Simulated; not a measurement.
**MgBr2: a sublattice displacement scan**

This session takes MgBr2 and sets out to measure how stiffly every Mg atom is held.

The COD entry's cell or inner coordinates are ideal or old and differ from later refinements, so a difference from it is no clean test against experiment.

Computed with an electronic-structure code (DFT r2SCAN, scalar-relativistic, plane waves, PAW, unless a step's input says otherwise).

**What is known from experiment.**

All values here come from reference works and suit coarse checks rather than fine tests. The solid has a standard molar entropy of 117.2 J/(mol K) [5]. It melts at 984 K with an enthalpy of fusion of 39.3 kJ/mol [4].

The standard enthalpy of formation from the elements is given as −518.6 ± 4.2 kJ/mol [6]; other compilations give about −524 kJ/mol. An older value for the CdI₂-type solid is −123.7 kcal/mol [7], within about 1 kJ/mol of the first. The standard state of bromine is the liquid, so a calculation that starts from free Br₂ molecules gives a more negative result, by roughly 30 kJ/mol.

The lattice energy, taken to gaseous ions and not to neutral atoms, is 2451 kJ/mol from a Born–Fajans–Haber cycle [1].

Two other thermochemical cycles give 571 kcal/mol [2] and, at 0 K, 572 kcal/mol [3], about 60 kJ/mol lower. The first of these is an old value, and newer data give a somewhat higher one; the second, being nearly equal, is open to the same doubt.

The density of 3.72 g/cm³ [8] is also doubtful as a measure of cell volume, since the accepted lattice parameters imply about 3.9 g/cm³.

Sources

[1] a printed reference work, on lattice energies and chemical hardness of ionic crystals
[2] a printed reference work, on lattice energies of ionic metal halides
[3] a printed reference work, on lattice energies and ionic character of metal halides
[4] a printed reference work, on enthalpies of fusion of inorganic substances
[5] a printed reference work, on thermodynamic and physical properties of inorganic compounds
[6] a printed reference work, on thermodynamic data and electrode potentials of magnesium compounds
[7] a printed reference work, on structure and formation heats of inorganic solids
[8] a printed reference work, on physical properties of inorganic compounds

This is context; the session makes no direct comparison.

## (1) Starting point

Symmetry: P-3m1, No. 164, trigonal system. The conventional cell has a = 3.810 Å, b = 3.810 Å, c = 6.260 Å, α = 90.00°, β = 90.00°, γ = 120.00°. Mg (site symmetry -3m) is surrounded by 6 Br at 2.70 Å. Br (site symmetry 3m) is surrounded by 3 Mg at 2.70 Å.

As a file:

```cif
data_structure
_symmetry_space_group_name_H-M 'P 1'
_symmetry_Int_Tables_number 1
_cell_length_a 3.8100
_cell_length_b 3.8100
_cell_length_c 6.2600
_cell_angle_alpha 90.000
_cell_angle_beta 90.000
_cell_angle_gamma 120.000
_cell_volume 78.70
loop_
_atom_site_label
_atom_site_type_symbol
_atom_site_fract_x
_atom_site_fract_y
_atom_site_fract_z
_atom_site_occupancy
Mg1 Mg 0.00000 0.00000 0.00000 1
Br1 Br 0.33333 0.66667 0.25000 1
Br2 Br 0.66667 0.33333 0.75000 1
```

No relaxation comes first: the listed cell is the starting point.

## (2) The reference cell

Reference values: F = -7517.2289 eV; pressure -0.28 GPa; largest force 0.437 eV/Å; gap on the mesh 5.11 eV. It was computed beforehand with the settings of the runs below.

## (3) Next: a sublattice displacement scan

Every Mg atom is moved by x along the Cartesian unit vector (-0.706, -0.407, 0.580); the cell and all other atoms stay fixed. Forces below are components along that vector, summed over the moved atoms.

## (4) Point x = -0.200 Å

Contents of input.yaml:

```yaml
crystal:
  lattice:
    - [3.8100013907, 0.0, 0.0]
    - [-1.9050006953, 3.2995579928, 0.0]
    - [0.0, 0.0, 6.26]
  atoms:
    - { symbol: Mg, position: [0.0493897336, 0.0246948668, -0.0185211501] }
    - { symbol: Br, position: [0.3333333333, 0.6666666667, 0.25] }
    - { symbol: Br, position: [0.6666666667, 0.3333333333, 0.75] }
basis:
  ecutwfc: 500
kpoints:
  mp_grid: { grid: [6, 6, 4] }
hamiltonian:
  xc: r2scan
scf:
  occupations: { method: gaussian, width: 0.05 }
output:
  forces: true
  stress: true
  eigenvalues: true
```

On the command line:

```console
$ dft run input.yaml --threads 1 --pin off --max-ram 2560MiB --backend cpu --events-out ev --progress --plain --runs-dir out
```

Output, cut to the lines that bear on the results:

```text
Warning: RAYON_NUM_THREADS=1 ignored (pool sized by the plan → 1); use --threads N
[...]
Pseudopotentials: kind: paw
Pseudopotential: Mg, paw, valence charge 10, recommended cutoff 500 eV (meta_gga), Mg.paw
Pseudopotential: Br, paw, valence charge 7, recommended cutoff 500 eV (meta_gga), Br.paw
Functional definition: r2SCAN
[...]
Crystal: 3 atoms, lattice volume = 78.696 Å³
Basis set: ecut = 500 eV, 1973 PW (Γ), exchange–correlation on 120×120×192 points (64 copies of the dense FFT grid, shifted against one another)
Bands: 16, of which v1, the nominal top of the filled ones, is band 12 counted from 1 (11 counted from 0)
Symmetry: 2 space group operations
Space group: Cm (ITA 8), of the structure as read, at distance tolerance 4.3e-5 Å
k-points: 47 of 144 (time reversal used)
[...]
SCF iter   1: F=—  HF=-7517.109316 eV  |F-HF|=—  |Δ(HF+E_count)|=         —  Δρ=4.70e-3  dr2=2.03e-2  dr2_τ=7.25e-3  ethr=1.77e-3  ⟨swp⟩=6.2  Hψ=4575  notcnv=0
[...]
SCF iter   6: F=-7517.141256 eV  HF=-7517.141256 eV  |F-HF|=6.30e-9  |Δ(HF+E_count)|=   1.85e-7  Δρ=3.85e-6  dr2=1.17e-8  dr2_τ=4.45e-10  ethr=4.17e-10  ⟨swp⟩=7.0  Hψ=3967  notcnv=0
[...]
SCF converged after 6 iterations
Free energy (F): -7517.141256 eV
[...]
E sigma→0 (E₀):  -7517.141256 eV
Fermi energy:    5.155742 eV
[...]
--- Forces (eV/Å), atoms counted from 1 ---
  atom   1  Mg    -0.46527441    -0.26862631     0.85230558
  atom   2  Br     0.08318487     0.04802681    -0.75645037
  atom   3  Br     0.38210588     0.22060893    -0.09580359
[...]
--- Stress (GPa, compression-positive) ---
        1.167664       0.597170      -0.845198
        0.597170       0.478112      -0.487975
       -0.845198      -0.487975      -0.828368
  P = ⅓ Tr σ = 0.2725 GPa (2.725 kbar)
--- Band table (eV; the first three rows and the last of 47) ---
  k-point 0: bands = ["-74.7628", "-39.8635", "-39.8625", "-39.8566", "-11.9652", "-10.9853", "-1.0485", "1.6686", "1.8553", "2.4932", "2.6053", "2.7526", "7.5589", "9.2646", "12.1100", "12.2848"]
[...]
```

It took 12 s on 1 thread of Oxide Virtual Turin-like (Zen 5), shared host; peak memory 0.6 GiB.

## (5) At x = 0.150 Å

Edit input.yaml of step 4 so:

```diff
@@ -6,3 +6,3 @@
   atoms:
-    - { symbol: Mg, position: [0.0493897336, 0.0246948668, -0.0185211501] }
+    - { symbol: Mg, position: [-0.0370423002, -0.0185211501, 0.0138908626] }
     - { symbol: Br, position: [0.3333333333, 0.6666666667, 0.25] }
```

On the command line:

```console
$ dft run input.yaml --threads 1 --pin off --max-ram 2560MiB --backend cpu --events-out ev --progress --plain --runs-dir out
```

Output, cut to the lines that bear on the results:

```text
[...]
SCF converged after 6 iterations
Free energy (F): -7517.180961 eV
[...]
E sigma→0 (E₀):  -7517.180961 eV
Fermi energy:    5.114259 eV
[...]
--- Forces (eV/Å), atoms counted from 1 ---
  atom   1  Mg     0.32288104     0.18641546    -0.61884180
  atom   2  Br    -0.24395385    -0.14084682    -0.06892979
  atom   3  Br    -0.07894258    -0.04557752     0.68772805
[...]
--- Stress (GPa, compression-positive) ---
        0.737407       0.331936      -0.470020
        0.331936       0.354120      -0.271366
       -0.470019      -0.271366      -1.013107
  P = ⅓ Tr σ = 0.0261 GPa (0.261 kbar)
--- Band table (eV; the first three rows and the last of 47) ---
  k-point 0: bands = ["-74.7591", "-39.8591", "-39.8587", "-39.8531", "-11.8992", "-11.0406", "-1.0405", "1.7918", "1.9207", "2.4923", "2.5429", "2.6499", "7.5787", "9.2633", "12.1797", "12.2827"]
[...]
```

Run time: 8.7 s. Hardware: 1 thread of Oxide Virtual Turin-like (Zen 5), shared host; peak memory 0.59 GiB.

## (6) Point x = -0.100 Å

Edit input.yaml of step 5 so:

```diff
@@ -6,3 +6,3 @@
   atoms:
-    - { symbol: Mg, position: [-0.0370423002, -0.0185211501, 0.0138908626] }
+    - { symbol: Mg, position: [0.0246948668, 0.0123474334, -0.0092605751] }
     - { symbol: Br, position: [0.3333333333, 0.6666666667, 0.25] }
```

On the command line:

```console
$ dft run input.yaml --threads 1 --pin off --max-ram 2560MiB --backend cpu --events-out ev --progress --plain --runs-dir out
```

Output, cut to the lines that bear on the results:

```text
Warning: RAYON_NUM_THREADS=1 ignored (pool sized by the plan → 1); use --threads N
[...]
[... 4 set-up lines as earlier in the session ...]
[...]
Crystal: 3 atoms, lattice volume = 78.696 Å³
Basis set: ecut = 500 eV, 1973 PW (Γ), exchange–correlation on 120×120×192 points (64 copies of the dense FFT grid, shifted against one another)
Bands: 16, of which v1, the nominal top of the filled ones, is band 12 counted from 1 (11 counted from 0)
[... 2 set-up lines as earlier in the session ...]
k-points: 47 of 144 (time reversal used)
[...]
SCF iter   1: F=—  HF=-7517.175886 eV  |F-HF|=—  |Δ(HF+E_count)|=         —  Δρ=4.68e-3  dr2=2.00e-2  dr2_τ=6.98e-3  ethr=1.77e-3  ⟨swp⟩=6.2  Hψ=4578  notcnv=0
[...]
SCF iter   6: F=-7517.208034 eV  HF=-7517.208034 eV  |F-HF|=5.55e-9  |Δ(HF+E_count)|=   1.76e-7  Δρ=3.72e-6  dr2=1.04e-8  dr2_τ=3.98e-10  ethr=4.17e-10  ⟨swp⟩=6.8  Hψ=3887  notcnv=0
[...]
SCF converged after 6 iterations
Free energy (F): -7517.208034 eV
[...]
E sigma→0 (E₀):  -7517.208034 eV
Fermi energy:    5.072643 eV
[...]
--- Forces (eV/Å), atoms counted from 1 ---
  atom   1  Mg    -0.20303722    -0.11722359     0.40301616
  atom   2  Br     0.06534936     0.03772947    -0.61280151
  atom   3  Br     0.13769748     0.07949967     0.20981593
[...]
--- Stress (GPa, compression-positive) ---
        0.437230       0.146261      -0.207171
        0.146261       0.268343      -0.119610
       -0.207172      -0.119611      -1.139982
  P = ⅓ Tr σ = -0.1448 GPa (-1.448 kbar)
--- Band table (eV; the first three rows and the last of 47) ---
  k-point 0: bands = ["-74.7567", "-39.8562", "-39.8561", "-39.8508", "-11.8462", "-11.0861", "-1.0348", "1.9045", "1.9768", "2.4888", "2.4910", "2.5526", "7.5927", "9.2624", "12.2339", "12.2814"]
[...]
```

Wall time 9.8 s (1 thread of Oxide Virtual Turin-like (Zen 5), shared host); peak memory 0.59 GiB.

## (7) x = 0.050 Å

Edit input.yaml of step 6 so:

```diff
@@ -6,3 +6,3 @@
   atoms:
-    - { symbol: Mg, position: [0.0246948668, 0.0123474334, -0.0092605751] }
+    - { symbol: Mg, position: [-0.0123474334, -0.0061737167, 0.0046302875] }
     - { symbol: Br, position: [0.3333333333, 0.6666666667, 0.25] }
```

On the command line:

```console
$ dft run input.yaml --threads 1 --pin off --max-ram 2560MiB --backend cpu --events-out ev --progress --plain --runs-dir out
```

Output, cut to the lines that bear on the results:

```text
[...]
SCF converged after 6 iterations
Free energy (F): -7517.223769 eV
[...]
E sigma→0 (E₀):  -7517.223769 eV
Fermi energy:    5.047706 eV
[...]
--- Forces (eV/Å), atoms counted from 1 ---
  atom   1  Mg     0.09788940     0.05651647    -0.19867677
  atom   2  Br    -0.05791688    -0.03343833    -0.33124709
  atom   3  Br    -0.03997815    -0.02308140     0.52990737
[...]
--- Stress (GPa, compression-positive) ---
        0.259990       0.036374      -0.051532
        0.036374       0.217988      -0.029752
       -0.051533      -0.029752      -1.214070
  P = ⅓ Tr σ = -0.2454 GPa (-2.454 kbar)
--- Band table (eV; the first three rows and the last of 47) ---
  k-point 0: bands = ["-74.7553", "-39.8546", "-39.8546", "-39.8495", "-11.8111", "-11.1167", "-1.0314", "1.9942", "2.0169", "2.4497", "2.4682", "2.4944", "7.6010", "9.2620", "12.2686", "12.2808"]
[...]
```

Run time: 9.6 s. Hardware: 1 thread of Oxide Virtual Turin-like (Zen 5), shared host; peak memory 0.59 GiB.

(Part 1 of 2 ends here.)
